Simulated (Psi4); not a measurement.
# CCSD(T)/cc-pVTZ run of CH3N (methanimine)

Aim: the vertical ionisation energy of CH3N (methanimine) at CCSD(T)/cc-pVTZ, from 2 runs. Input form: a Python script.

The results are computed with Psi4 1.11.

**Experimental background.**

The vibrational fundamentals are the best established values. They were measured by infrared absorption at $3.2\ \mathrm{K}$ on molecules isolated in solid para-hydrogen [2]. The matrix was deposited from methylamine, $\mathrm{Cl_2}$ and para-hydrogen, then photolysed to release Cl atoms and irradiated in the infrared [2]. Nine lines were assigned to methanimine, whose spectrum in this host was already known [2]; they match the nine modes of the molecule.

The N–H stretch lies at $3260.2\ \mathrm{cm^{-1}}$ and the two C–H stretches at $3022.4$ and $2912.1\ \mathrm{cm^{-1}}$ [2]. The C=N stretch is at $1637.4\ \mathrm{cm^{-1}}$, the $\mathrm{CH_2}$ scissor at $1450.2\ \mathrm{cm^{-1}}$ and the H–N–C bend at $1343.3\ \mathrm{cm^{-1}}$ [2]. The three lowest fundamentals are at $1125.1$, $1060.3$ and $1056.9\ \mathrm{cm^{-1}}$ [2]. The last two are an in-plane and an out-of-plane mode, so they are better matched by symmetry than by order.

Para-hydrogen perturbs the molecule little, and the gas-phase band origins lie within about $3\ \mathrm{cm^{-1}}$ of these lines. Anharmonicity matters far more: harmonic wavenumbers lie above the fundamentals, by roughly $100$ to $200\ \mathrm{cm^{-1}}$ for the N–H and C–H stretches and by some tens or less for the other modes.

The geometry comes from reference works and is not a fine test of a calculation. The C=N bond length is $1.273\ \mathrm{Å}$ and the N–H length $1.023\ \mathrm{Å}$ [4]; the H–N–C angle is $110.5^\circ$ [3].

The compiled first ionisation energy is $9.9\ \mathrm{eV}$ [1]. This is close to the known adiabatic threshold; the vertical energy is higher by about half an electronvolt.

The separate C–H lengths are doubtful. An older structure gives $1.081\ \mathrm{Å}$ for the bond anti to N–H and $1.103\ \mathrm{Å}$ for the syn bond [4]. The syn bond is indeed the longer, but the difference of $0.022\ \mathrm{Å}$ is several times too large. Their mean, $1.092\ \mathrm{Å}$, is the safer figure for comparison.

Sources

[1] a printed reference work, on gas-phase proton affinities and ionisation energies
[2] "A chemical link between methylamine and methylene imine and implications for interstellar glycine formation" (2022, doi:10.1038/s42004-022-00677-5)
[3] a printed reference work, on equilibrium geometries of small hydride molecules
[4] a printed reference work, on calculated and experimental geometries of small molecules

The runs below aren't set against these values.

## Step 1: The system as given

CH3N has 5 atoms, charge 0, and is taken as a singlet. As SMILES, `C=N`. The coordinates come from a PBE0-D4/def2-TZVP relaxation.

Bond lengths: C1–N2 1.261 Å, C1–H3 1.096 Å, C1–H4 1.092 Å, N2–H5 1.021 Å. Angles: C1–N2–H5 111.0°, N2–C1–H3 124.9°, N2–C1–H4 118.8°, H3–C1–H4 116.3°.

## Step 2: A single-point energy at CCSD(T)/cc-pVTZ

File run.py:

```python
import psi4

psi4.set_memory(1600000000)
psi4.set_num_threads(1)
psi4.set_output_file('psi4.out', False)

geom = psi4.geometry("""
C     -0.07029781    -0.73037915     0.07180959
N      1.17767732     1.23644780    -0.42688913
H     -2.06017942    -0.75702429     0.64760914
H      0.86454970    -2.56416938    -0.06840809
H      0.08825021     2.81531398    -0.22412152
units au
symmetry c1
no_reorient
no_com
""")

psi4.set_options({
    'puream': True,
    'e_convergence': 1e-09,
    'd_convergence': 1e-08,
    'scf_type': 'pk',
    'num_frozen_docc': 2,
})

e_tot = psi4.energy("ccsd(t)/cc-pVTZ")
print(f'ccsd(t)/cc-pVTZ energy: {e_tot:.10f} Eh')
for k, v in sorted(psi4.core.scalar_variables().items()):
    print(f'{k:45s} {v:18.10f}')
```

Command:

```sh
$ python run.py
```

psi4.out:

```text
[...]
  Running in c1 symmetry.
[...]
  Nuclear repulsion =   33.051917221447297
[...]
  Multiplicity = 1
[...]
  Nalpha       = 8
  Nbeta        = 8
[...]
    Number of basis functions: 102
[...]
   @RHF iter   1:   -94.00220740790250   -6.61691e-01   3.53330e-03 ADIIS/DIIS
[...]
   @RHF iter  11:   -94.06781910335438   -1.43672e-11   5.29948e-09 DIIS
[...]
    Orbital Energies [Eh]
    ---------------------
    Doubly Occupied:
       1A    -15.560335     2A    -11.281121     3A     -1.211470
       4A     -0.841170     5A     -0.684663     6A     -0.603452
       7A     -0.451586     8A     -0.428517
[...]
  @RHF Final Energy:   -94.06781910335438
   => Energetics <=
    Nuclear Repulsion Energy =             33.0519172214472974
    One-Electron Energy =                -192.1148439719970895
    Two-Electron Energy =                  64.9951076471954110
    Total Energy =                        -94.0678191033543811
[...]
 Multipole Moments:
 ------------------------------------------------------------------------------------
     Multipole            Electronic (a.u.)      Nuclear  (a.u.)        Total (a.u.)
 ------------------------------------------------------------------------------------
 L = 1.  Multiply by 2.5417464519 to convert [e a0] to [Debye]
 Dipole X            :         -7.5047120            6.7145749           -0.7901371
 Dipole Y            :         -3.9795617            3.7669800           -0.2125817
 Dipole Z            :          2.4451641           -2.2022868            0.2428773
 Magnitude           :                                                    0.8535204
[...]
      * MP2 total energy                      =  -94.438468025126824
[...]
      * CCSD total energy                     =  -94.455896405376151
[...]
      * CCSD(T) total energy                  =  -94.472414603348241
```

On the terminal:

```text
ccsd(t)/cc-pVTZ energy: -94.4724146033 Eh
(T) CORRECTION ENERGY                              -0.0165181980
CC D1 DIAGNOSTIC                                    0.0335257320
CC D2 DIAGNOSTIC                                    0.1898769476
CC NEW D1 DIAGNOSTIC                                0.0335257320
CC T1 DIAGNOSTIC                                    0.0117378353
CCSD CORRELATION ENERGY                            -0.3880773020
CCSD DOUBLES ENERGY                                -0.3880773020
CCSD ITERATIONS                                    15.0000000000
CCSD OPPOSITE-SPIN CORRELATION ENERGY              -0.3127242857
CCSD SAME-SPIN CORRELATION ENERGY                  -0.0753530163
CCSD SINGLES ENERGY                                 0.0000000000
CCSD TOTAL ENERGY                                 -94.4558964054
CCSD(T) CORRELATION ENERGY                         -0.4045955000
CCSD(T) TOTAL ENERGY                              -94.4724146033
CURRENT CORRELATION ENERGY                         -0.4045955000
CURRENT ENERGY                                    -94.4724146033
CURRENT REFERENCE ENERGY                          -94.0678191034
DD SOLVATION ENERGY                                 0.0000000000
HF KINETIC ENERGY                                  93.9262464303
HF POTENTIAL ENERGY                              -187.9940655337
HF TOTAL ENERGY                                   -94.0678191034
HF VIRIAL RATIO                                     2.0015072749
MP2 CORRELATION ENERGY                             -0.3706489218
MP2 DOUBLES ENERGY                                 -0.3706489218
MP2 OPPOSITE-SPIN CORRELATION ENERGY               -0.2861226407
MP2 SAME-SPIN CORRELATION ENERGY                   -0.0845262811
MP2 SINGLES ENERGY                                 -0.0000000000
MP2 TOTAL ENERGY                                  -94.4384680251
NUCLEAR REPULSION ENERGY                           33.0519172214
ONE-ELECTRON ENERGY                              -192.1148439720
PCM POLARIZATION ENERGY                             0.0000000000
PE ENERGY                                           0.0000000000
SCF ITERATION ENERGY                              -94.0678191034
SCF ITERATIONS                                     11.0000000000
SCF TOTAL ENERGY                                  -94.0678191034
TWO-ELECTRON ENERGY                                64.9951076472
```

Wall time 2.1 min (1 thread of AMD EPYC (Zen 3), shared host); peak memory 1.4 GiB.

## Step 3: The doublet cation at the same level

File job.py:

```python
import psi4

psi4.set_memory('1600 MB')
psi4.set_num_threads(1)
psi4.core.set_output_file('ch3n.out', False)

molecule = psi4.geometry("""
1 2
C     -0.037200    -0.386500     0.038000
N      0.623200     0.654300    -0.225900
H     -1.090200    -0.400600     0.342700
H      0.457500    -1.356900    -0.036200
H      0.046700     1.489800    -0.118600
symmetry c1
""")

options = {'basis': 'cc-pVTZ', 'reference': 'uhf', 'puream': True, 'e_convergence': 1e-09, 'd_convergence': 1e-08, 'scf_type': 'pk', 'num_frozen_docc': 2, 'maxiter': 100}
psi4.set_options(options)

result, w = psi4.energy("ccsd(t)", return_wfn=True)
print(f'ccsd(t) energy: {result:.10f} Eh')
```

Command:

```sh
$ python job.py
```

ch3n.out:

```text
[...]
  Running in c1 symmetry.
[...]
  Nuclear repulsion =   33.051917185351492
[...]
  Multiplicity = 2
[...]
  Nalpha       = 8
  Nbeta        = 7
[...]
    Number of basis functions: 102
[...]
   @UHF iter   1:   -93.64792593335318   -3.07409e-01   2.34947e-03 ADIIS/DIIS
[...]
   @UHF iter  17:   -93.72711631206793   -2.29221e-11   7.17012e-09 DIIS
[...]
   @S^2 Observed:                8.737926016E-01
[...]
    Orbital Energies [Eh]
    ---------------------
    Alpha Occupied:
       1A    -15.990531     2A    -11.602298     3A     -1.613573
       4A     -1.178635     5A     -1.054111     6A     -0.981128
       7A     -0.864358     8A     -0.835473
    Alpha Virtual:
       9A     -0.152215    10A     -0.080416    11A     -0.031882
      12A      0.006646    13A      0.079227    14A      0.189793
      15A      0.209978    16A      0.216408    17A      0.244933
      18A      0.341112    19A      0.369176    20A      0.386104
      21A      0.398628    22A      0.410749    23A      0.420269
      24A      0.476924    25A      0.609358    26A      0.658938
[...]
  @UHF Final Energy:   -93.72711631206793
   => Energetics <=
    Nuclear Repulsion Energy =             33.0519171853514919
    One-Electron Energy =                -186.5658141990317063
    Two-Electron Energy =                  59.7867807016122725
    Total Energy =                        -93.7271163120679347
  UHF NO Occupations:
  HONO-2 :    6  A 1.9970436
  HONO-1 :    7  A 1.9419412
[...]
 Multipole Moments:
 ------------------------------------------------------------------------------------
     Multipole            Electronic (a.u.)      Nuclear  (a.u.)        Total (a.u.)
 ------------------------------------------------------------------------------------
 L = 1.  Multiply by 2.5417464519 to convert [e a0] to [Debye]
 Dipole X            :          0.7514291           -1.2954626           -0.5440335
 Dipole Y            :          0.6359643           -0.6646495           -0.0286852
 Dipole Z            :         -0.2616011            0.4205186            0.1589175
 Magnitude           :                                                    0.5674945
[...]
      * MP2 total energy                      =  -94.036482969059506
[...]
      * CCSD total energy                     =  -94.069091745817744
[...]
      * CCSD(T) total energy                     =  -94.083421017568398
```

On the terminal:

```text
ccsd(t) energy: -94.0834210176 Eh
```

Wall time 4.9 min (1 thread of AMD EPYC (Zen 3), shared host); peak memory 1.4 GiB.

## Step 4: What came out

At CCSD(T)/cc-pVTZ, 2 core orbitals frozen:

| quantity | value |
| --- | --- |
| singlet CH3N: total energy | -94.47241 Eh |
| singlet CH3N: HOMO energy (Hartree–Fock orbitals) | -11.66 eV |
| singlet CH3N: LUMO energy (Hartree–Fock orbitals) | 3.96 eV |
| singlet CH3N: HOMO–LUMO gap (Hartree–Fock orbitals) | 15.62 eV |
| singlet CH3N: correlation energy (2 core orbitals frozen) | -404.6 mEh |
| singlet CH3N: (T) correction | -16.52 mEh |
| singlet CH3N: T1 diagnostic | 0.012 |
| doublet cation: total energy | -94.08342 Eh |
| doublet cation: HOMO energy (Hartree–Fock orbitals) (highest over α and β) | -21.15 eV |
| doublet cation: LUMO energy (Hartree–Fock orbitals) (lowest over α and β) | -7.15 eV |
| doublet cation: correlation energy (2 core orbitals frozen) | -356.3 mEh |
| doublet cation: (T) correction | -14.33 mEh |
| doublet cation: ⟨S²⟩ of the reference determinant | 0.874 |
| doublet cation: T1 diagnostic | 0.060 |
| vertical ionisation energy (to the doublet cation) | 10.585 eV |

What this shows: Removing an electron at fixed nuclei costs 10.59 eV (244 kcal/mol). The triples (singlet CH3N) make up 4.1 % of the correlation energy. ⟨S²⟩ (doublet cation) is 0.87 where a pure doublet has 0.75: the reference is spin-contaminated. The T1 diagnostic (doublet cation) of 0.060 is above the customary mark for such species, so a single reference may not serve. The triples (doublet cation) make up 4.0 % of the correlation energy.
